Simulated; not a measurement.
# NaF: geometry and frequencies at several levels

Wanted for NaF: geometry and frequencies at several levels.

Program: an electronic-structure code. Level of theory: the levels named in each step. These are calculated values, not measurements.

### Step 1. The system as given

Bond lengths: F1–Na2 1.749 Å.

Structure file:

```xyz
2

F     0.0000    0.0000    0.0000
Na    0.0000    0.0000    1.7489
```

### Step 2. A rough first relaxation, PBE-D4/def2-SVP

File input.yaml:

```yaml
crystal:
  periodic: [false, false, false]
  atoms:
    - { symbol: F, position_ang: [0.0, 0.0, 0.0] }
    - { symbol: Na, position_ang: [0.0, 0.0, 1.74886] }
basis:
  gaussian: { orbitals: def2-SVP }
hamiltonian:
  xc: pbe
  dispersion: d4
relax:
  f_tol: 0.03
  max_steps: 200
```

Run with:

```bash
> dft run input.yaml --threads 1 --pin off --max-ram 2560MiB --backend cpu --events-out ev --progress --plain --runs-dir out
```

After this run come: Relaxation, PBE0-D4/def2-TZVPP; Frequencies, PBE0-D4/def2-TZVPP; Relaxation, PBE-D4/def2-TZVPP; Frequencies, PBE-D4/def2-TZVPP; Relaxation, r2SCAN-D4/def2-TZVPP; Frequencies, r2SCAN-D4/def2-TZVPP; Relaxation, B3LYP-D4/def2-TZVPP; Frequencies, B3LYP-D4/def2-TZVPP; Relaxation, B2PLYP/def2-TZVPP; Frequencies, B2PLYP/def2-TZVPP.

What does the calculation give? Wanted: F1–Na2 at B2PLYP/def2-TZVPP; frequencies at B2PLYP/def2-TZVPP.

As calculated:

```
                        quantity     value
     F1–Na2 at B2PLYP/def2-TZVPP   1.924 Å
frequencies at B2PLYP/def2-TZVPP  541 cm⁻¹
```

The F–Na distance spreads over 0.018 Å, from PBE0-D4/def2-TZVPP (shortest) to PBE-D4/def2-TZVPP. Against the measured dipole moment of FNa, 8.1558 D (Liu, Meijer, Perez-Rios, Phys. Chem. Chem. Phys. 22 (2020) 24191), the calculated 7.90 D is off by -3.2 %. That is B2PLYP/def2-TZVPP. No mode is imaginary, so the geometry is a minimum. Measured frequency of FNa: 536 cm⁻¹ (a printed reference work, monograph). This calculation gives 541 cm⁻¹ (+1.0 %). The calculated value is harmonic.

**Sources of the measured values.**

All values here are compiled ones from reference works and refer to the gas-phase monomer, not to the rock-salt crystal, where the Na–F distance is much longer, nor to the dimer Na₂F₂, which is also present in the vapour. They serve as general benchmarks rather than fine tests.

Structural measurements give the equilibrium Na–F distance, listed as 192.6 pm [2] and as 1.93 Å [1]; the second agrees with the first after rounding.

Vibrational spectroscopy gives a harmonic stretching wavenumber of 536 cm⁻¹ for the gas-phase molecule [7]. Another compilation has 536.1 cm⁻¹ and calls it the fundamental [2], but this too is most probably the harmonic constant. The distinction matters for a calculation, because anharmonicity places the fundamental of NaF below its harmonic wavenumber by roughly 7 cm⁻¹, far more than the last digit quoted.

Electrical measurements give the dipole moment, which is large, as expected for a strongly ionic molecule. The compiled magnitudes are 8.12 D [1] and 8.16 D [6], with a further entry of 27.22 × 10⁻³⁰ C m [2], which is equivalent to the higher of the two. The difference of 0.04 D, or about half a per cent, is probably not scatter: the lower value appears to refer to the equilibrium distance and the higher to the vibrational ground state.

Thermochemical data give the enthalpy of formation of the gas from the elements as −69.2 kcal/mol at 298.15 K [8]; this is an old compiled value. For the energy needed to break the bond, the tabulated figures are 113.9 kcal/mol [4], 114.5 kcal/mol [5] and 115 kcal/mol [3]. These three span 1.1 kcal/mol, or about one per cent of the bond energy.

Sources

[1] a printed reference work, on thermodynamic properties and molecular dipole moments tables
[2] a printed reference work, on ionic bonding in gas-phase alkali halide molecules
[3] a printed reference work, on lone pairs, electronegativity and diatomic bond energies
[4] a printed reference work, on bonding in heteronuclear diatomic molecules
[5] a printed reference work, on polar covalence and bond energies of gaseous halides
[6] a printed reference work, on bond lengths and dipole moments of small molecules
[7] a printed reference work, on vibrational frequencies versus valence and coordination number
[8] a printed reference work, on thermodynamic tables of gaseous halides and elements

From Liu, Meijer, Perez-Rios, Phys. Chem. Chem. Phys. 22 (2020) 24191, for the gas of FNa: dipole moment 8.1558 D.

A printed reference work, monograph reports, for the gas of FNa: vibrational band 536 cm⁻¹.

Cost: 11 timed runs behind this (inputs of 2 atoms) needed 0.75 to 9.2 s of wall time each (median 2.3 s), on one thread of AMD EPYC 9R45 (Zen 5). For example: B3LYP-D4/def2-TZVPP relaxation, 1.2 s; PBE0-D4/def2-TZVPP relaxation, 1.3 s; PBE-D4/def2-TZVPP vibrational analysis, 2.3 s; PBE0-D4/def2-TZVPP vibrational analysis, 2.4 s; B2PLYP/def2-TZVPP relaxation, 3 s; B2PLYP/def2-TZVPP vibrational analysis, 9.2 s. This isn't a like-for-like benchmark. The hosts were shared, so the times are rough. The program was a development build.
